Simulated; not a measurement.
# Fe2B: from a guess to a relaxed structure, part 2 of 4

Aim: relax a trial structure of Fe2B and see where it ends.

DFT PBE, scalar-relativistic, plane waves, PAW. Earlier steps stand in the parts before.

## Step 3: A loose first relaxation

The input, input.yaml:

```yaml
crystal:
  lattice:
    - [-2.5545001, 2.5545001, 2.12450004]
    - [2.5545001, -2.5545001, 2.12450004]
    - [2.5545001, 2.5545001, -2.12450004]
  atoms:
    - { symbol: Fe, position: [0.6661, 0.1661, 0.83219999], spin: 4.0 }
    - { symbol: Fe, position: [0.1661, 0.3339, 0.5], spin: 4.0 }
    - { symbol: Fe, position: [0.3339, 0.8339, 0.16780001], spin: 4.0 }
    - { symbol: Fe, position: [0.8339, 0.6661, 0.5], spin: 4.0 }
    - { symbol: B, position: [0.25, 0.25, 0.0] }
    - { symbol: B, position: [0.75, 0.75, 0.0] }
basis:
  ecutwfc: 420
kpoints:
  mp_grid: { grid: [6, 6, 6] }
hamiltonian:
  xc: pbe
scf:
  occupations: { method: gaussian, width: 0.1 }
  lower_state_search: "off"
output:
  forces: true
  stress: true
  eigenvalues: true
  populations: true
magnetization:
  spin_polarized: true
relax:
  adjacent_minimum: "off"
  f_tol: 0.04
  max_steps: 70
  cell: { stress_tol: 0.4 }
```

Run with:

```bash
> dft run input.yaml --threads 1 --pin off --max-ram 2560MiB --backend cpu --events-out ev --progress --plain --runs-dir out
```

Standard output:

```text
Warning: RAYON_NUM_THREADS=1 ignored (pool sized by the plan → 1); use --threads N
Engine: dft, x86_64-unknown-linux-gnu
Pseudopotentials: kind: paw
Pseudopotential: Fe, paw, valence charge 16, recommended cutoff 420 eV (normal), Fe.paw
Pseudopotential: B, paw, valence charge 3, recommended cutoff 420 eV (normal), B.paw
Functional definition: PBE
  parameter kappa = 0.804
  parameter beta = 0.06672455060314922
  exchange = pbe_x(kappa = kappa, mu = beta*pi^2/3)
  correlation = pbe_c(beta = beta)
Crystal: 6 atoms, lattice volume = 55.453 Å³
Basis set: ecut = 420 eV, 1039 PW (Γ), exchange–correlation on 60×60×60 points (8 copies of the dense FFT grid, shifted against one another)
Bands: 52, of which v1, the nominal top of the filled ones, is band 35 counted from 1 (34 counted from 0)
Symmetry: 16 space group operations
Space group: I4/mcm (ITA 140), of the structure as read, at distance tolerance 3.8e-5 Å
Magnetic group: BNS 140.541 (UNI 1201), of the structure as read, at distance tolerance 3.8e-5 Å
k-points: 30 of 216
Non-local potential: Fe, projectors of the file, l = 0: 3, l = 1: 2, l = 2: 3, l = 3: 1
Non-local potential: B, projectors of the file, l = 0: 2, l = 1: 2, l = 2: 1
PAW form: soft (Blöchl's): semilocal exchange-correlation on the pseudo side does not see the compensation charge
PAW one-centre angular grid: Fe, 590 points (default); XC on 64 Gauss nodes
PAW one-centre angular grid: B, 110 points (default); XC on 64 Gauss nodes
Initial density: superposition of atomic densities (chi_scale 0.1, normalization cell)
Starting moments: Σ|m| = 16 μB on 4 of 6 sites
Initial wavefunctions: pseudopotential atomic-orbital guess
Functional: x = pbe(κ = 0.804, μ = 0.2195149727645171), c = pbe(β = 0.06672455060314922)
SCF iter   1: F=—  HF=-18234.838105 eV  |F-HF|=—  |Δ(HF+E_count)|=         —  Δρ=1.52e-1 (↑1.52e-1 ↓7.14e-2)  dr2=5.36e0  dr2_m=5.74e0  M=10.026 μB ∫|m|=10.916 μB  β_m=0.30  ethr=3.10e-3  ⟨swp⟩=5.7  Hψ=10570  notcnv=0  defer=9
preconditioner: auto → Kerker (q_TF=auto, 2.836 Å⁻¹)  [metal: Δε(μ)=0.006 eV  Ē_g=10.016 eV  σ=0.100 eV  W_gap=0.03  n_scr=16 (ndim 8)  ℏωp=30.7 eV  f_vac=0.000  D(μ)=2.31/eV (n_scr^D=16)]
spin=Collinear: Kerker preconditioning applied to the charge; magnetization (m = ρ↑ − ρ↓) channel mixes plain (no charge-response kernel on spin).
SCF iter   2: F=—  HF=-18234.132719 eV  |F-HF|=—  |Δ(HF+E_count)|=   7.05e-1  Δρ=1.20e-1 (↑1.20e-1 ↓9.30e-2)  dr2=8.99e-1  dr2_m=5.67e0  M=9.936 μB ∫|m|=10.962 μB  β_m=0.30  ethr=3.10e-3  ⟨swp⟩=2.1  Hψ=4562  notcnv=0  defer=378
Mixer restart at iter 2: flushing history
spin-set hold released at iteration 2 (the charge has settled, or the pull on large starting moments outlasts its swing): the magnetisation degrees of freedom join the quasi-Newton model from the next iteration; the mixer history was flushed
SCF iter   3: F=—  HF=-18234.624680 eV  |F-HF|=—  |Δ(HF+E_count)|=   4.92e-1  Δρ=8.87e-2 (↑8.87e-2 ↓7.80e-2)  dr2=2.38e-1  dr2_m=3.49e0  M=9.576 μB ∫|m|=10.634 μB  β_m=0.65  ethr=1.28e-3  ⟨swp⟩=1.9  Hψ=3232  notcnv=0  defer=378
SCF iter   4: F=—  HF=-18235.673138 eV  |F-HF|=—  |Δ(HF+E_count)|=    1.05e0  Δρ=3.73e-2 (↑3.73e-2 ↓1.11e-2)  dr2=2.66e-1  dr2_m=2.73e-1  M=8.062 μB ∫|m|=9.152 μB  β_m=0.63  ethr=3.40e-4  ⟨swp⟩=3.2  Hψ=6212  notcnv=0  defer=374
SCF iter   5: F=—  HF=-18235.646902 eV  |F-HF|=—  |Δ(HF+E_count)|=   2.62e-2  Δρ=1.49e-2 (↑3.34e-3 ↓1.49e-2)  dr2=1.35e-1  dr2_m=2.47e-2  M=7.709 μB ∫|m|=8.774 μB  β_m=0.73  ethr=3.40e-4  ⟨swp⟩=2.8  Hψ=6012  notcnv=0  defer=405
SCF iter   6: F=—  HF=-18235.630494 eV  |F-HF|=—  |Δ(HF+E_count)|=   1.64e-2  Δρ=4.77e-3 (↑3.03e-3 ↓4.77e-3)  dr2=2.52e-3  dr2_m=6.56e-3  M=7.553 μB ∫|m|=8.489 μB  β_m=0.73  ethr=1.94e-4  ⟨swp⟩=2.0  Hψ=3979  notcnv=0  defer=405
SCF iter   7: F=—  HF=-18235.635387 eV  |F-HF|=—  |Δ(HF+E_count)|=   4.89e-3  Δρ=1.50e-3 (↑1.13e-3 ↓1.50e-3)  dr2=1.60e-3  dr2_m=2.51e-4  M=7.617 μB ∫|m|=8.550 μB  β_m=0.86  ethr=3.59e-6  ⟨swp⟩=2.0  Hψ=3993  notcnv=0  defer=405
SCF iter   8: F=—  HF=-18235.635716 eV  |F-HF|=—  |Δ(HF+E_count)|=   3.29e-4  Δρ=4.21e-4 (↑4.21e-4 ↓2.86e-4)  dr2=1.46e-4  dr2_m=9.98e-6  M=7.629 μB ∫|m|=8.556 μB  β_m=0.89  ethr=2.29e-6  ⟨swp⟩=2.2  Hψ=3549  notcnv=0  defer=405
SCF iter   9: F=—  HF=-18235.635699 eV  |F-HF|=—  |Δ(HF+E_count)|=   1.77e-5  Δρ=5.34e-5 (↑4.90e-5 ↓5.34e-5)  dr2=3.16e-6  dr2_m=2.43e-7  M=7.630 μB ∫|m|=8.554 μB  β_m=0.95  ethr=2.08e-7  ⟨swp⟩=2.4  Hψ=4165  notcnv=0  defer=405
SCF iter  10: F=—  HF=-18235.635705 eV  |F-HF|=—  |Δ(HF+E_count)|=   6.69e-6  Δρ=2.51e-5 (↑1.63e-5 ↓2.51e-5)  dr2=6.86e-7  dr2_m=2.05e-8  M=7.630 μB ∫|m|=8.554 μB  β_m=0.97  ethr=4.52e-9  ⟨swp⟩=1.8  Hψ=3737  notcnv=0  defer=405
SCF iter  11: F=-18235.635705 eV  HF=-18235.635705 eV  |F-HF|=2.22e-9  |Δ(HF+E_count)|=   7.11e-8  Δρ=2.37e-6 (↑2.37e-6 ↓1.50e-6)  dr2=4.85e-9  dr2_m=6.20e-10  M=7.630 μB ∫|m|=8.553 μB  ethr=1.43e-10  ⟨swp⟩=8.2  Hψ=14395  notcnv=0
SCF 1 converged in 11 iterations: F = -18235.635705 eV  dr2 = 4.85e-9
relax step   1: F+E_penalty+E_count = -18235.63570529 eV  Δ(F+E_penalty+E_count) = +0.000e0 eV  max|allowed force component| = 8.926e-2 eV/Å  Δτ_max = 0.0000 Å  P = -6.191 GPa  Ω = 55.453 Å³  (11 SCF iters, dr2 threshold 1.00e-7 eV, accepted)
Crystal: 6 atoms, lattice volume = 54.685 Å³
Basis set: ecut = 420 eV, 1035 PW (Γ), exchange–correlation on 60×60×60 points (8 copies of the dense FFT grid, shifted against one another)
Initial density: handed on by an earlier stage of this run
Starting moments: Σ|m| = 16 μB on 4 of 6 sites; this step starts from the density that it was given
Initial wavefunctions: those handed on with the density
iter 1 solved again at ethr=2.03e-5 eV; its pass at ethr=3.10e-3 eV (dr2=1.42e-2 eV) is discarded
SCF iter   1: F=—  HF=-18235.661865 eV  |F-HF|=—  |Δ(HF+E_count)|=         —  Δρ=5.42e-3 (↑5.42e-3 ↓2.05e-3)  dr2=1.39e-2  dr2_m=5.21e-3  M=7.593 μB ∫|m|=8.489 μB  β_m=0.30  ethr=2.03e-5  ⟨swp⟩=1.6  Hψ=13451  notcnv=0
preconditioner: auto → Kerker (q_TF=auto, 2.843 Å⁻¹)  [metal: Δε(μ)=0.016 eV  Ē_g=9.793 eV  σ=0.100 eV  W_gap=0.09  n_scr=16 (ndim 8)  ℏωp=31.0 eV  f_vac=0.000  D(μ)=3.13/eV (n_scr^D=34)]
spin=Collinear: Kerker preconditioning applied to the charge; magnetization (m = ρ↑ − ρ↓) channel mixes plain (no charge-response kernel on spin).
SCF iter   2: F=—  HF=-18235.660479 eV  |F-HF|=—  |Δ(HF+E_count)|=   1.39e-3  Δρ=2.74e-3 (↑2.74e-3 ↓2.03e-3)  dr2=1.43e-3  dr2_m=2.71e-3  M=7.584 μB ∫|m|=8.483 μB  β_m=0.41  ethr=1.98e-5  ⟨swp⟩=1.1  Hψ=3143  notcnv=0
SCF iter   3: F=—  HF=-18235.660795 eV  |F-HF|=—  |Δ(HF+E_count)|=   3.16e-4  Δρ=1.62e-3 (↑1.62e-3 ↓1.23e-3)  dr2=3.86e-4  dr2_m=9.79e-4  M=7.571 μB ∫|m|=8.469 μB  β_m=0.58  ethr=2.04e-6  ⟨swp⟩=1.7  Hψ=3531  notcnv=0
SCF iter   4: F=—  HF=-18235.661070 eV  |F-HF|=—  |Δ(HF+E_count)|=   2.75e-4  Δρ=5.16e-4 (↑1.49e-4 ↓5.16e-4)  dr2=1.54e-4  dr2_m=3.05e-5  M=7.553 μB ∫|m|=8.448 μB  β_m=0.79  ethr=5.51e-7  ⟨swp⟩=2.0  Hψ=4139  notcnv=0
SCF iter   5: F=—  HF=-18235.661059 eV  |F-HF|=—  |Δ(HF+E_count)|=   1.13e-5  Δρ=1.80e-4 (↑1.80e-4 ↓4.22e-5)  dr2=1.52e-5  dr2_m=2.77e-6  M=7.549 μB ∫|m|=8.440 μB  β_m=0.89  ethr=2.20e-7  ⟨swp⟩=1.5  Hψ=3739  notcnv=0
SCF iter   6: F=—  HF=-18235.661060 eV  |F-HF|=—  |Δ(HF+E_count)|=   6.70e-7  Δρ=6.46e-5 (↑6.46e-5 ↓2.42e-5)  dr2=2.69e-6  dr2_m=2.31e-7  M=7.548 μB ∫|m|=8.439 μB  β_m=0.95  ethr=2.17e-8  ⟨swp⟩=1.6  Hψ=3386  notcnv=0
SCF iter   7: F=-18235.661059 eV  HF=-18235.661059 eV  |F-HF|=3.37e-9  |Δ(HF+E_count)|=   4.61e-7  Δρ=4.90e-6 (↑2.96e-6 ↓4.90e-6)  dr2=6.19e-9  dr2_m=5.45e-9  M=7.548 μB ∫|m|=8.439 μB  ethr=8.57e-10  ⟨swp⟩=5.1  Hψ=12348  notcnv=0
SCF 2 converged in 7 iterations: F = -18235.661059 eV  dr2 = 6.19e-9
relax step   2: F+E_penalty+E_count = -18235.66105938 eV  Δ(F+E_penalty+E_count) = -2.535e-2 eV  max|allowed force component| = 5.244e-2 eV/Å  Δτ_max = 0.0021 Å  P = -2.871 GPa  Ω = 54.685 Å³  energy of the carried Pulay correction = +6.959e-4 eV  (7 SCF iters, dr2 threshold 6.00e-7 eV, accepted)
Crystal: 6 atoms, lattice volume = 54.037 Å³
iter 1 solved again at ethr=1.65e-5 eV; its pass at ethr=3.10e-3 eV (dr2=1.15e-2 eV) is discarded
SCF iter   1: F=—  HF=-18235.668759 eV  |F-HF|=—  |Δ(HF+E_count)|=         —  Δρ=4.85e-3 (↑4.85e-3 ↓1.99e-3)  dr2=1.11e-2  dr2_m=4.29e-3  M=7.518 μB ∫|m|=8.385 μB  β_m=0.30  ethr=1.65e-5  ⟨swp⟩=1.1  Hψ=13027  notcnv=0
preconditioner: auto → Kerker (q_TF=auto, 2.849 Å⁻¹)  [metal: Δε(μ)=0.022 eV  Ē_g=9.893 eV  σ=0.100 eV  W_gap=0.12  n_scr=16 (ndim 8)  ℏωp=31.1 eV  f_vac=0.000  D(μ)=3.28/eV (n_scr^D=34)]
spin=Collinear: Kerker preconditioning applied to the charge; magnetization (m = ρ↑ − ρ↓) channel mixes plain (no charge-response kernel on spin).
SCF iter   2: F=—  HF=-18235.667727 eV  |F-HF|=—  |Δ(HF+E_count)|=   1.03e-3  Δρ=2.51e-3 (↑2.51e-3 ↓1.84e-3)  dr2=1.33e-3  dr2_m=2.20e-3  M=7.512 μB ∫|m|=8.380 μB  β_m=0.41  ethr=1.58e-5  ⟨swp⟩=1.1  Hψ=3124  notcnv=0
SCF iter   3: F=—  HF=-18235.668004 eV  |F-HF|=—  |Δ(HF+E_count)|=   2.76e-4  Δρ=1.42e-3 (↑1.42e-3 ↓1.08e-3)  dr2=3.56e-4  dr2_m=7.42e-4  M=7.500 μB ∫|m|=8.367 μB  β_m=0.57  ethr=1.90e-6  ⟨swp⟩=1.4  Hψ=3492  notcnv=0
SCF iter   4: F=—  HF=-18235.668209 eV  |F-HF|=—  |Δ(HF+E_count)|=   2.05e-4  Δρ=4.74e-4 (↑1.47e-4 ↓4.74e-4)  dr2=1.01e-4  dr2_m=3.30e-5  M=7.485 μB ∫|m|=8.349 μB  β_m=0.78  ethr=5.09e-7  ⟨swp⟩=2.0  Hψ=4097  notcnv=0
SCF iter   5: F=—  HF=-18235.668206 eV  |F-HF|=—  |Δ(HF+E_count)|=   2.88e-6  Δρ=1.81e-4 (↑1.81e-4 ↓4.63e-5)  dr2=1.57e-5  dr2_m=2.68e-6  M=7.479 μB ∫|m|=8.341 μB  β_m=0.89  ethr=1.45e-7  ⟨swp⟩=1.5  Hψ=3767  notcnv=0
SCF iter   6: F=—  HF=-18235.668206 eV  |F-HF|=—  |Δ(HF+E_count)|=   4.46e-7  Δρ=6.32e-5 (↑6.32e-5 ↓2.04e-5)  dr2=2.30e-6  dr2_m=2.61e-7  M=7.478 μB ∫|m|=8.339 μB  β_m=0.95  ethr=2.24e-8  ⟨swp⟩=1.6  Hψ=3325  notcnv=0
SCF iter   7: F=-18235.668206 eV  HF=-18235.668206 eV  |F-HF|=7.67e-9  |Δ(HF+E_count)|=   4.07e-7  Δρ=5.87e-6 (↑2.42e-6 ↓5.87e-6)  dr2=1.45e-8  dr2_m=5.64e-9  M=7.478 μB ∫|m|=8.339 μB  ethr=8.57e-10  ⟨swp⟩=5.1  Hψ=12436  notcnv=0
SCF 3 converged in 7 iterations: F = -18235.668206 eV  dr2 = 1.45e-8
relax step   3: F+E_penalty+E_count = -18235.66820601 eV  Δ(F+E_penalty+E_count) = -7.147e-3 eV  max|allowed force component| = 7.010e-3 eV/Å  Δτ_max = 0.0029 Å  P = +0.172 GPa  Ω = 54.037 Å³  energy of the carried Pulay correction = +1.290e-3 eV  (7 SCF iters, dr2 threshold 6.00e-7 eV, accepted)
Initial wavefunctions: pseudopotential atomic-orbital guess (no wavefunctions were taken with the density)
iter 1 solved again at ethr=3.95e-8 eV; its pass at ethr=3.10e-3 eV (dr2=2.77e-5 eV) is discarded
SCF iter   1: F=—  HF=-18235.667012 eV  |F-HF|=—  |Δ(HF+E_count)|=         —  Δρ=3.34e-5 (↑2.44e-5 ↓3.34e-5)  dr2=2.11e-7  dr2_m=3.49e-8  M=7.478 μB ∫|m|=8.339 μB  β_m=0.30  ethr=3.95e-8  ⟨swp⟩=3.1  Hψ=19468  notcnv=0
preconditioner: auto → Kerker (q_TF=auto, 2.849 Å⁻¹)  [metal: Δε(μ)=0.014 eV  Ē_g=9.891 eV  σ=0.100 eV  W_gap=0.08  n_scr=16 (ndim 8)  ℏωp=31.1 eV  f_vac=0.000  D(μ)=3.44/eV (n_scr^D=34)]
spin=Collinear: Kerker preconditioning applied to the charge; magnetization (m = ρ↑ − ρ↓) channel mixes plain (no charge-response kernel on spin).
SCF iter   2: F=—  HF=-18235.667014 eV  |F-HF|=—  |Δ(HF+E_count)|=   1.73e-6  Δρ=2.27e-5 (↑2.15e-5 ↓2.27e-5)  dr2=1.72e-7  dr2_m=3.30e-8  M=7.478 μB ∫|m|=8.339 μB  β_m=0.48  ethr=3.02e-10  ⟨swp⟩=2.4  Hψ=5225  notcnv=0
SCF iter   3: F=—  HF=-18235.667014 eV  |F-HF|=—  |Δ(HF+E_count)|=   2.29e-7  Δρ=1.39e-5 (↑1.39e-5 ↓1.29e-5)  dr2=7.16e-8  dr2_m=1.80e-8  M=7.478 μB ∫|m|=8.339 μB  β_m=0.74  ethr=2.46e-10  ⟨swp⟩=1.0  Hψ=3120  notcnv=0
SCF iter   4: F=-18235.667014 eV  HF=-18235.667014 eV  |F-HF|=5.49e-10  |Δ(HF+E_count)|=   9.72e-8  Δρ=3.51e-6 (↑8.53e-7 ↓3.51e-6)  dr2=3.42e-9  dr2_m=2.01e-9  M=7.478 μB ∫|m|=8.339 μB  ethr=5.49e-12  ⟨swp⟩=3.7  Hψ=11608  notcnv=0
SCF 4 converged in 4 iterations: F = -18235.667014 eV  dr2 = 3.42e-9
relax step   4: F+E_penalty+E_count = -18235.66701408 eV  Δ(F+E_penalty+E_count) = +1.192e-3 eV  max|allowed force component| = 7.065e-3 eV/Å  Δτ_max = 0.0000 Å  P = +0.162 GPa  Ω = 54.037 Å³  stress off target by 2.09e-1 GPa  SCF on the basis re-selected at this cell (its energy is not comparable with the rows above)  (4 SCF iters)
basis re-selected at this cell: Δ(F+E_penalty+E_count) = +1.192e-3 eV, ΔP = -0.010 GPa vs the last step (what re-selecting the basis moved, of the pressure what is left beyond the Pulay correction that the steps carried, after the strain that the cell walked since its last selection, with what the two solves' SCF thresholds leave and, on support functions, any second-order correction that the steps lacked; it is no measure of the basis error at this ecutwfc). This SCF's stress stands 2.09e-1 GPa from its target on what of the cell is left free (relax.cell.stress_tol is 4.00e-1 GPa) and its largest allowed force component is 7.07e-3 eV/Å (relax.f_tol is 4.00e-2 eV/Å): within both
SCF converged after 4 iterations
Magnetization: 7.4779 μB (38.7389 up, 31.2611 down)
Absolute magnetization: 8.3394 μB (∫|ρ↑−ρ↓|, with the PAW one-centre terms)
Spin contamination: 0.1425 ħ² per cell (⟨S²⟩ above its minimum at these occupations)
Per-site moments (μB) at R_I (Å): [(1.9128754988353882, 0.8907730444661007), (1.9128754988353884, 0.890773044466101), (1.912875498835388, 0.890773044466101), (1.9128754988353884, 0.890773044466101), (-0.12000886240532158, 0.8740865843688328), (-0.12000886240532171, 0.8740865843688328)]
Free energy (F): -18235.667014 eV
Harris-Foulkes:  -18235.667014 eV  (|F-HF|=5.49e-10)
Internal energy: -18235.649799 eV  (E = F + TS)
E sigma→0 (E₀):  -18235.658407 eV
Entropy (-TS):   -0.017215 eV (-2.869 meV/atom)
Fermi energy:    18.792585 eV
--- Per-component energies (eV) ---
  E_band       = -786.708157
  E_kinetic    = 1506.890760
  E_local      = -8691.756686  (includes V_loc(G=0)·N_el)
  E_nonlocal   = 886.394219
  E_hartree    = 3695.534097
  E_xc         = -540.569274
  E_vxc        = -690.079325  (∫ρ·V_xc dr)
  E_paw        = -5615.723879  (= ΣΔE_a)
  E_vpaw       = -1189.222003  (= ΣTr[D̂ρ^β])
  E_aug_tail   = 0.003768  (compensation charges beyond the density's cutoff)
  E_ewald      = -9476.422804
  E_smearing   = -0.017215  (= −TS)
  E_closure    = -0.000000  (closes the sum)
  Σ components = -18235.667014   (vs F -18235.667014, Δ=0.00e0)
--- Forces (eV/Å), atoms counted from 1 ---
  atom   1  Fe     0.00706527     0.00706527    -0.00000000
  atom   2  Fe    -0.00706527     0.00706527     0.00000000
  atom   3  Fe    -0.00706527    -0.00706527     0.00000000
  atom   4  Fe     0.00706527    -0.00706527    -0.00000000
  atom   5  B      0.00000000    -0.00000000     0.00000000
  atom   6  B     -0.00000000     0.00000000    -0.00000000
  max |Σ_I F_I| component: 4.16e-17 eV/Å
--- Stress (GPa, compression-positive) ---
        0.208645      -0.000000      -0.000000
       -0.000000       0.208645       0.000000
       -0.000000       0.000000       0.067702
  P = ⅓ Tr σ = 0.1617 GPa (1.617 kbar)
--- Band table (eV; the first three rows and the last of 60) ---
  k-point 0 ↑: bands = ["-69.4772", "-69.4321", "-69.3908", "-69.3908", "-35.6124", "-35.6124", "-35.5902", "-35.5902", "-35.5799", "-35.5360", "-35.5076", "-35.4710", "-35.4235", "-35.3270", "-35.2513", "-35.2513", "6.5036", "12.0093", "13.7234", "13.7436", "14.1294", "14.1294", "14.6601", "14.9061", "14.9061", "15.0316", "15.0316", "15.4280", "16.2449", "16.4207", "16.7588", "16.9416", "16.9416", "17.1836", "17.7768", "17.7768", "18.1572", "19.2456", "20.3444", "20.3444", "21.7589", "21.7589", "23.1234", "23.1271", "24.0765", "27.2452", "27.5750", "27.5750", "27.9167", "29.6977", "32.3580", "32.7002"]
  k-point 1 ↑: bands = ["-69.4729", "-69.4324", "-69.3948", "-69.3908", "-35.6181", "-35.6131", "-35.6001", "-35.5902", "-35.5694", "-35.5182", "-35.5159", "-35.4683", "-35.4105", "-35.3301", "-35.2672", "-35.2524", "6.7788", "12.1267", "13.0004", "13.2328", "14.4009", "14.5726", "14.7563", "14.8558", "14.8591", "14.9058", "15.1030", "15.3382", "16.3338", "16.4783", "16.6992", "16.7572", "16.8198", "17.3893", "17.7606", "17.9162", "18.1761", "19.1150", "19.4305", "20.4719", "21.3816", "21.5338", "23.3917", "23.7628", "25.1944", "26.6996", "27.9720", "28.4897", "29.2431", "29.8486", "30.2519", "30.4216"]
  k-point 2 ↑: bands = ["-69.4629", "-69.4322", "-69.4050", "-69.3909", "-35.6170", "-35.6136", "-35.6047", "-35.5903", "-35.5604", "-35.5301", "-35.5067", "-35.4545", "-35.3836", "-35.3400", "-35.2992", "-35.2548", "7.4905", "11.7878", "12.4223", "12.7746", "14.1981", "14.4278", "14.7630", "14.8320", "14.8700", "14.9837", "15.2662", "15.5698", "16.4932", "16.5001", "16.5395", "16.7532", "16.7983", "17.5620", "17.5915", "18.0750", "18.2062", "18.5532", "19.1945", "20.3853", "20.7288", "21.2997", "23.6941", "24.9996", "25.5590", "27.0097", "28.5744", "29.5354", "29.7703", "30.1777", "30.1957", "31.2578"]
  k-point 29 ↓: bands = ["-67.1183", "-67.1183", "-67.1050", "-67.0992", "-33.4701", "-33.4198", "-33.3634", "-33.3634", "-33.2831", "-33.2725", "-33.2553", "-33.1011", "-33.0594", "-33.0594", "-33.0301", "-33.0301", "9.1388", "11.7561", "12.3472", "12.3472", "14.0518", "15.3170", "15.3170", "15.6185", "16.4587", "17.2123", "17.5345", "17.5345", "17.5454", "17.5476", "18.3028", "18.7220", "18.9568", "18.9568", "19.5695", "20.1420", "20.1420", "20.1750", "20.4872", "20.4872", "20.6368", "21.9339", "25.9342", "25.9342", "27.7361", "29.5153", "30.4310", "30.4310", "30.6866", "31.7572", "32.3423", "32.3423"]
--- Relaxed structure (3 steps of the walk, 3 accepted, 1 SCFs on fresh bases) ---
  F+E_penalty+E_count = -18235.66701408 eV   max|allowed force component| = 7.065e-3 eV/Å   (the final SCF, on the basis selected at the relaxed cell)
  cell:  # Å, volume = 54.0365 Å³
    - [-2.524925424395879, 2.524925424395879, 2.1189977802880806]
    - [2.524925424395879, -2.524925424395879, 2.1189977802880806]
    - [2.524925424395879, 2.524925424395879, -2.1189977802880806]
  atoms:
    - { symbol: Fe, position: [0.6667984250972786, 0.1667984250972785, 0.8335968501945571] }
    - { symbol: Fe, position: [0.16679842509727846, 0.33320157490272156, 0.5] }
    - { symbol: Fe, position: [0.3332015749027215, 0.8332015749027216, 0.16640314980544313] }
    - { symbol: Fe, position: [0.8332015749027215, 0.6667984250972785, 0.5] }
    - { symbol: B, position: [0.25, 0.25, 2.8295220983693507e-20] }
    - { symbol: B, position: [0.7500000000000002, 0.7500000000000002, 2.829522098369352e-20] }
--- Löwdin populations: 6 sites ---
  site symbol       q [e]    m [muB]
     0     Fe     15.4839     1.9933
     1     Fe     15.4839     1.9933
     2     Fe     15.4839     1.9933
     3     Fe     15.4839     1.9933
     4      B      3.7446    -0.1992
     5      B      3.7446    -0.1992
  spilling = 0.008220 (of n_electrons = 70.000000)
```

It took 1.9 min on 1 thread of Intel Xeon at 2.50GHz (Skylake/Cascade Lake), shared host; peak memory 0.46 GiB.

Relaxation path:

```
step  E - E(step 1) (eV/cell)  largest force component (eV/Å)  pressure (GPa)  volume (Å³)
   1                   0.0000                          0.0893           -6.19        55.45
   2                  -0.0254                          0.0524           -2.87        54.68
   3                  -0.0325                          0.0070            0.17        54.04
   4                  -0.0313                          0.0071            0.16        54.04
```

Step 1 is the start. Step 4 repeats the geometry before it on a plane-wave basis chosen anew for that cell, so its energy need not be comparable with the rows above.

Lengths and angles in the start's conventional setting:

|  | before | after | change |
| --- | --- | --- | --- |
| a (Å) | 5.109 | 5.050 | -1.2 % |
| b (Å) | 5.109 | 5.050 | -1.2 % |
| c (Å) | 4.249 | 4.238 | -0.3 % |
| volume (Å³/atom) | 9.24 | 9.01 | -2.6 % |
| shortest distance (Å) | 2.125 | 2.119 | -0.3 % |
| space group (0.01 Å) | I4/mcm | I4/mcm | same |

The run keeps the 16 symmetry operations of the start, so it could not have lowered the symmetry.

By site:

```csv
atom,moment in the atom's sphere (μB),Löwdin electrons
Fe1,1.91,15.48
Fe2,1.91,15.48
Fe3,1.91,15.48
Fe4,1.91,15.48
B5,-0.12,3.74
B6,-0.12,3.74
```

The Löwdin counts miss 0.58 of the 70 electrons, which the atomic orbitals do not span, so they are no charges.

[end of part 2 of 4]
